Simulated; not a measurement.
**OF₂: geometry and frequencies at several levels, part 1 of 2**

Aim: geometry and frequencies at several levels, for OF₂, with the cost of each level.

Method: the levels named in each step.

**What was measured.**

Oxygen difluoride, F₂O: measured properties of the free molecule

Oxygen difluoride is a bent molecule of C₂ᵥ symmetry, in which two equal single bonds join the fluorine atoms to a central oxygen that keeps two lone pairs. All values here are for the gas and come from reference works.

Microwave spectroscopy gives an equilibrium O–F distance of 1.4053 Å and an equilibrium F–O–F angle of 103.07° [6]. Another compilation lists 1.42 Å [5], an older value that is too long by about 0.015 Å. The angle hardly changes between compilations: 103.1° for the effective r₀ structure [4] and 103.2° [5].

Because the two fluorine atoms lie close to the axis of least inertia, the molecule is a near-prolate asymmetric top. Its rotational constants in the ground vibrational level are A₀ = 1.961 cm⁻¹, B₀ = 0.363 cm⁻¹ and C₀ = 0.306 cm⁻¹ [4].

Although the bonds are polar, the total dipole moment is small, listed as 0.297 D [7] and 0.30 D [8]. A further entry of 0.2 D [5] is old and coarse, and is too low.

The bonds are weak, and the molecule lies slightly above its elements in enthalpy. The formation enthalpy of the ideal gas at 0 K is 6.40 ± 0.38 kcal/mol [3]. The standard enthalpy of formation is given as 24.7 kJ/mol [1], or about 5.9 kcal/mol; an older compiled value at 298.15 K is 5.5 kcal/mol [2], which is somewhat low. The step from 6.40 to 5.9 kcal/mol is about what the heat contents of the molecule and its elements require between 0 K and room temperature. Zero-point energy matters here: it raises the 0 K formation enthalpy by roughly 0.7 kcal/mol over the static reaction energy, which is more than the quoted uncertainty.

Sources

[1] a printed reference work, on thermochemical data of elements and inorganic compounds
[2] a printed reference work, on heats and free energies of formation, inorganic compounds
[3] a printed reference work, on enthalpies of formation of small gas molecules
[4] a printed reference work, on rotational constants and geometry of small molecules
[5] a printed reference work, on dipole moments and bond data of small molecules
[6] a printed reference work, on gas-phase molecular structures of inorganic molecules
[7] a printed reference work, on dielectric and surface properties of inorganic substances
[8] a printed reference work, on bond lengths and dipole moments of small molecules

Compared below:

From a printed reference work, data compilation, for the gas of F2O: rotational constant 0.363 cm⁻¹.

NIST CCCBDB Release 22 (SRD 101), experimental dipoles reports, for the gas of F2O: dipole moment 0.297 D.

The runs below are set against these values where they give the same quantity.

### Step 1. The starting structure

Bond lengths: F1–O2 1.366 Å, O2–F3 1.366 Å. Angles: F1–O2–F3 106.0°.

Coordinates:

```xyz
3

F    -1.0914   -0.2411   -0.0031
O     0.0015    0.5787   -0.0037
F     1.0902   -0.2462    0.0062
```

### Step 2. A rough first relaxation, PBE-D4/def2-SVP

This run stands in another session on the same molecule. It ended at:

```xyz
3

F    -1.1230   -0.2551   -0.0031
O     0.0015    0.6068   -0.0039
F     1.1219   -0.2604    0.0064
```

### Step 3. Relaxation, PBE0-D4/def2-TZVPP

This run stands in another session on the same molecule. It ended at:

```xyz
3

F    -1.0879   -0.2506   -0.0030
O     0.0015    0.5977   -0.0038
F     1.0868   -0.2558    0.0062
```

### Step 4. Relaxation, CCSD(T)/cc-pV(T+d)Z

The input, input.yaml:

```yaml
crystal:
  periodic: [false, false, false]
  atoms:
    - { symbol: F, position_ang: [-1.08790536, -0.25061634, -0.00300442] }
    - { symbol: O, position_ang: [0.00148872, 0.59774394, -0.00383228] }
    - { symbol: F, position_ang: [1.08679665, -0.2557776, 0.00624671] }
basis:
  gaussian: { orbitals: "cc-pV(T+d)Z.json" }
correlation:
  method: ccsd_t
relax:
  f_tol: 0.002
  max_steps: 40
```

Started as:

```sh
> dft run input.yaml --threads 4 --pin off --max-ram 10240MiB --backend cpu --events-out ev --progress --plain --runs-dir out
```

Log:

```text
Warning: RAYON_NUM_THREADS=4 ignored (pool sized by the plan → 4); use --threads N
The last accepted step is kept in <dir> (removed where the run ends without a failure and the disk answers)
Engine: dft, x86_64-unknown-linux-gnu
Functional definition: HF
  exchange = exact_x
  correlation = 0
677 factors; integrals over basis functions are off by at most 2.8e-4 eV
mean field evaluation 1: about -7441.8046 eV, gradient 3.6e1 eV
mean field evaluation 2: about -7441.8060 eV, gradient 3.6e1 eV
mean field evaluation 4: about -7443.9603 eV, gradient 3.9e0 eV
mean field evaluation 8: about -7444.0074 eV, gradient 2.9e-2 eV
mean field evaluation 16: about -7443.9588 eV, gradient 3.9e0 eV
mean field -7444.00738826 eV, -273.5622257892 hartree, gradient 2.0e-6 eV, S^2 0.000000; 0 other end points of the search recorded, 0 dependent functions left out
3 core orbitals not correlated: weight in the atoms' cores, before any rotation towards them, 1.000 or more for the frozen orbitals, at most 0.000 for the correlated occupied ones
reference -7444.00738826 eV, -273.5622257892 hartree; 10, 10 occupied and 77, 77 virtual orbitals, 677 factors
second order -20.52767258 eV of doubles, -0.00000000 eV of singles
cycle   1  -19.94061020 eV  change    5.9e-1 eV  update   9.5e-2
cycle   2  -20.48475733 eV  change   -5.4e-1 eV  update   3.3e-2
cycle   3  -20.62539107 eV  change   -1.4e-1 eV  update   1.7e-2
cycle   4  -20.61064060 eV  change    1.5e-2 eV  update   5.1e-3
cycle   5  -20.61153290 eV  change   -8.9e-4 eV  update   3.1e-3
cycle   6  -20.61325031 eV  change   -1.7e-3 eV  update   1.1e-3
cycle   7  -20.61266959 eV  change    5.8e-4 eV  update   5.2e-4
cycle   8  -20.61236254 eV  change    3.1e-4 eV  update   1.2e-4
cycle   9  -20.61236453 eV  change   -2.0e-6 eV  update   5.6e-5
cycle  10  -20.61234202 eV  change    2.3e-5 eV  update   1.8e-5
cycle  11  -20.61236386 eV  change   -2.2e-5 eV  update   6.7e-6
cycle  12  -20.61236432 eV  change   -4.6e-7 eV  update   2.3e-6
perturbative correction -0.77688242 eV, -0.0285499025 hartree
the calculation of the forces begins
relax step   1: F+E_penalty+E_count = -7465.39663501 eV  Δ(F+E_penalty+E_count) = +0.000e0 eV  max|allowed force component| = 1.257e0 eV/Å  Δτ_max = 0.0000 Å  (64 SCF iters, accepted)
these checks for a lower state are left out or cut short: starts, cluster_reference, orbital_swaps, neighbouring_geometries, increment
677 factors; integrals over basis functions are off by at most 2.7e-4 eV
mean field -7443.94217911 eV, -273.5598293969 hartree, gradient 2.0e-6 eV, S^2 0.000000; 0 other end points of the search recorded, 0 dependent functions left out
3 core orbitals not correlated: weight in the atoms' cores, before any rotation towards them, 1.000 or more for the frozen orbitals, at most 0.000 for the correlated occupied ones
reference -7443.94217911 eV, -273.5598293969 hartree; 10, 10 occupied and 77, 77 virtual orbitals, 677 factors
second order -20.60612935 eV of doubles, -0.00000000 eV of singles
cycle   1  -19.98720987 eV  change    6.2e-1 eV  update   9.8e-2
cycle   2  -20.54680334 eV  change   -5.6e-1 eV  update   3.5e-2
cycle   3  -20.69486255 eV  change   -1.5e-1 eV  update   1.7e-2
cycle   4  -20.68002893 eV  change    1.5e-2 eV  update   5.3e-3
cycle   5  -20.68109513 eV  change   -1.1e-3 eV  update   3.3e-3
cycle   6  -20.68294923 eV  change   -1.9e-3 eV  update   1.2e-3
cycle   7  -20.68233454 eV  change    6.1e-4 eV  update   5.8e-4
cycle   8  -20.68198580 eV  change    3.5e-4 eV  update   1.4e-4
cycle   9  -20.68198919 eV  change   -3.4e-6 eV  update   6.4e-5
cycle  10  -20.68196261 eV  change    2.7e-5 eV  update   2.1e-5
cycle  11  -20.68198618 eV  change   -2.4e-5 eV  update   7.8e-6
cycle  12  -20.68198689 eV  change   -7.1e-7 eV  update   2.7e-6
perturbative correction -0.79331420 eV, -0.0291537593 hartree
the calculation of the forces begins
mean field evaluation 32: about -7443.9408 eV, gradient 2.7e-2 eV
relax step   2: F+E_penalty+E_count = -7465.41748020 eV  Δ(F+E_penalty+E_count) = -2.085e-2 eV  max|allowed force component| = 5.777e-1 eV/Å  Δτ_max = 0.0095 Å  (41 SCF iters, accepted)
these checks for a lower state are left out or cut short: starts, cluster_reference, orbital_swaps, neighbouring_geometries, increment
677 factors; integrals over basis functions are off by at most 2.6e-4 eV
mean field -7443.86574356 eV, -273.5570204424 hartree, gradient 2.2e-6 eV, S^2 0.000000; 0 other end points of the search recorded, 0 dependent functions left out; unrestricted orbitals would lower it
3 core orbitals not correlated: weight in the atoms' cores, before any rotation towards them, 1.000 or more for the frozen orbitals, at most 0.000 for the correlated occupied ones
reference -7443.86574356 eV, -273.5570204424 hartree; 10, 10 occupied and 77, 77 virtual orbitals, 677 factors
second order -20.68173919 eV of doubles, -0.00000000 eV of singles
cycle   1  -20.03138284 eV  change    6.5e-1 eV  update   1.0e-1
cycle   2  -20.60613788 eV  change   -5.7e-1 eV  update   3.6e-2
cycle   3  -20.76167734 eV  change   -1.6e-1 eV  update   1.8e-2
cycle   4  -20.74681885 eV  change    1.5e-2 eV  update   5.6e-3
cycle   5  -20.74805177 eV  change   -1.2e-3 eV  update   3.4e-3
cycle   6  -20.75004920 eV  change   -2.0e-3 eV  update   1.3e-3
cycle   7  -20.74939971 eV  change    6.5e-4 eV  update   6.3e-4
cycle   8  -20.74900705 eV  change    3.9e-4 eV  update   1.5e-4
cycle   9  -20.74901283 eV  change   -5.8e-6 eV  update   7.2e-5
cycle  10  -20.74898123 eV  change    3.2e-5 eV  update   2.4e-5
cycle  11  -20.74900650 eV  change   -2.5e-5 eV  update   8.9e-6
cycle  12  -20.74900798 eV  change   -1.5e-6 eV  update   3.2e-6
perturbative correction -0.80949111 eV, -0.0297482496 hartree
the calculation of the forces begins
relax step   3: F+E_penalty+E_count = -7465.42424266 eV  Δ(F+E_penalty+E_count) = -6.762e-3 eV  max|allowed force component| = 3.207e-2 eV/Å  Δτ_max = 0.0095 Å  (36 SCF iters, accepted)
these checks for a lower state are left out or cut short: starts, cluster_reference, orbital_swaps, neighbouring_geometries, increment
677 factors; integrals over basis functions are off by at most 2.6e-4 eV
mean field -7443.86107822 eV, -273.5568489943 hartree, gradient 2.3e-6 eV, S^2 0.000000; 0 other end points of the search recorded, 0 dependent functions left out; unrestricted orbitals would lower it
3 core orbitals not correlated: weight in the atoms' cores, before any rotation towards them, 1.000 or more for the frozen orbitals, at most 0.000 for the correlated occupied ones
reference -7443.86107822 eV, -273.5568489943 hartree; 10, 10 occupied and 77, 77 virtual orbitals, 677 factors
second order -20.68589699 eV of doubles, -0.00000000 eV of singles
cycle   1  -20.03363463 eV  change    6.5e-1 eV  update   1.0e-1
cycle   2  -20.60927097 eV  change   -5.8e-1 eV  update   3.6e-2
cycle   3  -20.76530411 eV  change   -1.6e-1 eV  update   1.8e-2
cycle   4  -20.75044960 eV  change    1.5e-2 eV  update   5.6e-3
cycle   5  -20.75167106 eV  change   -1.2e-3 eV  update   3.4e-3
cycle   6  -20.75368528 eV  change   -2.0e-3 eV  update   1.3e-3
cycle   7  -20.75302974 eV  change    6.6e-4 eV  update   6.3e-4
cycle   8  -20.75263577 eV  change    3.9e-4 eV  update   1.5e-4
cycle   9  -20.75264098 eV  change   -5.2e-6 eV  update   7.3e-5
cycle  10  -20.75260902 eV  change    3.2e-5 eV  update   2.4e-5
cycle  11  -20.75263453 eV  change   -2.6e-5 eV  update   9.0e-6
cycle  12  -20.75263564 eV  change   -1.1e-6 eV  update   3.2e-6
perturbative correction -0.81050058 eV, -0.0297853469 hartree
the calculation of the forces begins
relax step   4: F+E_penalty+E_count = -7465.42421443 eV  Δ(F+E_penalty+E_count) = +2.822e-5 eV  max|allowed force component| = 5.046e-2 eV/Å  Δτ_max = 0.0026 Å  (39 SCF iters, rejected (line search))
these checks for a lower state are left out or cut short: starts, cluster_reference, orbital_swaps, neighbouring_geometries, increment
677 factors; integrals over basis functions are off by at most 2.6e-4 eV
mean field -7443.85898861 eV, -273.5567722024 hartree, gradient 2.3e-6 eV, S^2 0.000000; 0 other end points of the search recorded, 0 dependent functions left out
3 core orbitals not correlated: weight in the atoms' cores, before any rotation towards them, 1.000 or more for the frozen orbitals, at most 0.000 for the correlated occupied ones
reference -7443.85898861 eV, -273.5567722024 hartree; 10, 10 occupied and 77, 77 virtual orbitals, 677 factors
second order -20.68789351 eV of doubles, -0.00000000 eV of singles
cycle   1  -20.03491368 eV  change    6.5e-1 eV  update   1.0e-1
cycle   2  -20.61092402 eV  change   -5.8e-1 eV  update   3.6e-2
cycle   3  -20.76710148 eV  change   -1.6e-1 eV  update   1.8e-2
cycle   4  -20.75224430 eV  change    1.5e-2 eV  update   5.6e-3
cycle   5  -20.75348637 eV  change   -1.2e-3 eV  update   3.4e-3
cycle   6  -20.75549912 eV  change   -2.0e-3 eV  update   1.3e-3
cycle   7  -20.75484429 eV  change    6.5e-4 eV  update   6.3e-4
cycle   8  -20.75444871 eV  change    4.0e-4 eV  update   1.6e-4
cycle   9  -20.75445402 eV  change   -5.3e-6 eV  update   7.3e-5
cycle  10  -20.75442157 eV  change    3.2e-5 eV  update   2.5e-5
cycle  11  -20.75444754 eV  change   -2.6e-5 eV  update   9.0e-6
cycle  12  -20.75444851 eV  change   -9.6e-7 eV  update   3.2e-6
perturbative correction -0.81084640 eV, -0.0297980557 hartree
the calculation of the forces begins
relax step   5: F+E_penalty+E_count = -7465.42428351 eV  Δ(F+E_penalty+E_count) = -4.086e-5 eV  max|allowed force component| = 1.767e-4 eV/Å  Δτ_max = 0.0012 Å  (43 SCF iters, accepted)
677 factors; integrals over basis functions are off by at most 2.6e-4 eV
mean field evaluation 64: about -7443.8576 eV, gradient 2.7e-2 eV
mean field -7443.85898861 eV, -273.5567722024 hartree, gradient 2.3e-6 eV, S^2 0.000000; 1 other end points of the search recorded, 0 dependent functions left out; unrestricted orbitals would lower it
3 core orbitals not correlated: weight in the atoms' cores, before any rotation towards them, 1.000 or more for the frozen orbitals, at most 0.000 for the correlated occupied ones
reference -7443.85898861 eV, -273.5567722024 hartree; 10, 10 occupied and 77, 77 virtual orbitals, 677 factors
second order -20.68789351 eV of doubles, -0.00000000 eV of singles
cycle   1  -20.03491368 eV  change    6.5e-1 eV  update   1.0e-1
cycle   2  -20.61092402 eV  change   -5.8e-1 eV  update   3.6e-2
cycle   3  -20.76710148 eV  change   -1.6e-1 eV  update   1.8e-2
cycle   4  -20.75224430 eV  change    1.5e-2 eV  update   5.6e-3
cycle   5  -20.75348637 eV  change   -1.2e-3 eV  update   3.4e-3
cycle   6  -20.75549912 eV  change   -2.0e-3 eV  update   1.3e-3
cycle   7  -20.75484429 eV  change    6.5e-4 eV  update   6.3e-4
cycle   8  -20.75444871 eV  change    4.0e-4 eV  update   1.6e-4
cycle   9  -20.75445402 eV  change   -5.3e-6 eV  update   7.3e-5
cycle  10  -20.75442157 eV  change    3.2e-5 eV  update   2.5e-5
cycle  11  -20.75444754 eV  change   -2.6e-5 eV  update   9.0e-6
cycle  12  -20.75444852 eV  change   -9.7e-7 eV  update   3.2e-6
perturbative correction -0.81084640 eV, -0.0297980557 hartree
the calculation of the forces begins
mean field evaluation 96: about -7443.8576 eV, gradient 2.7e-2 eV
Total energy: -7465.42428352 eV, -274.3492821732 hartree
Atom 0 at    -1.105000    -0.258929    -0.003024 Å, force    -0.000088    -0.000088     0.000000 eV/Å
Atom 1 at     0.001529     0.614449    -0.003939 Å, force     0.000000     0.000177    -0.000001 eV/Å
Atom 2 at     1.103851    -0.264171     0.006373 Å, force     0.000087    -0.000089     0.000001 eV/Å
Dipole moment:     0.000146     0.060745    -0.000389 e Å
```

Run time: 1.7 min. Hardware: 4 threads of AMD EPYC (Zen 3), shared host; peak memory 0.49 GiB.

Step by step:

| step | E - E(step 1) (eV) | largest force component (eV/Å) |
| --- | --- | --- |
| 1 | 0.0000 | 1.2574 |
| 2 | -0.0208 | 0.5777 |
| 3 | -0.0276 | 0.0321 |
| 4 | -0.0276 | 0.0505 |
| 5 | -0.0276 | 0.0002 |

Step 1 is the start. Step 4 was tried and not accepted.

Before: Bond lengths: F1–O2 1.381 Å, O2–F3 1.381 Å. Angles: F1–O2–F3 103.9°.

After: Bond lengths: F1–O2 1.410 Å, O2–F3 1.410 Å. Angles: F1–O2–F3 103.2°.

(Continued in part 2 of 2.)
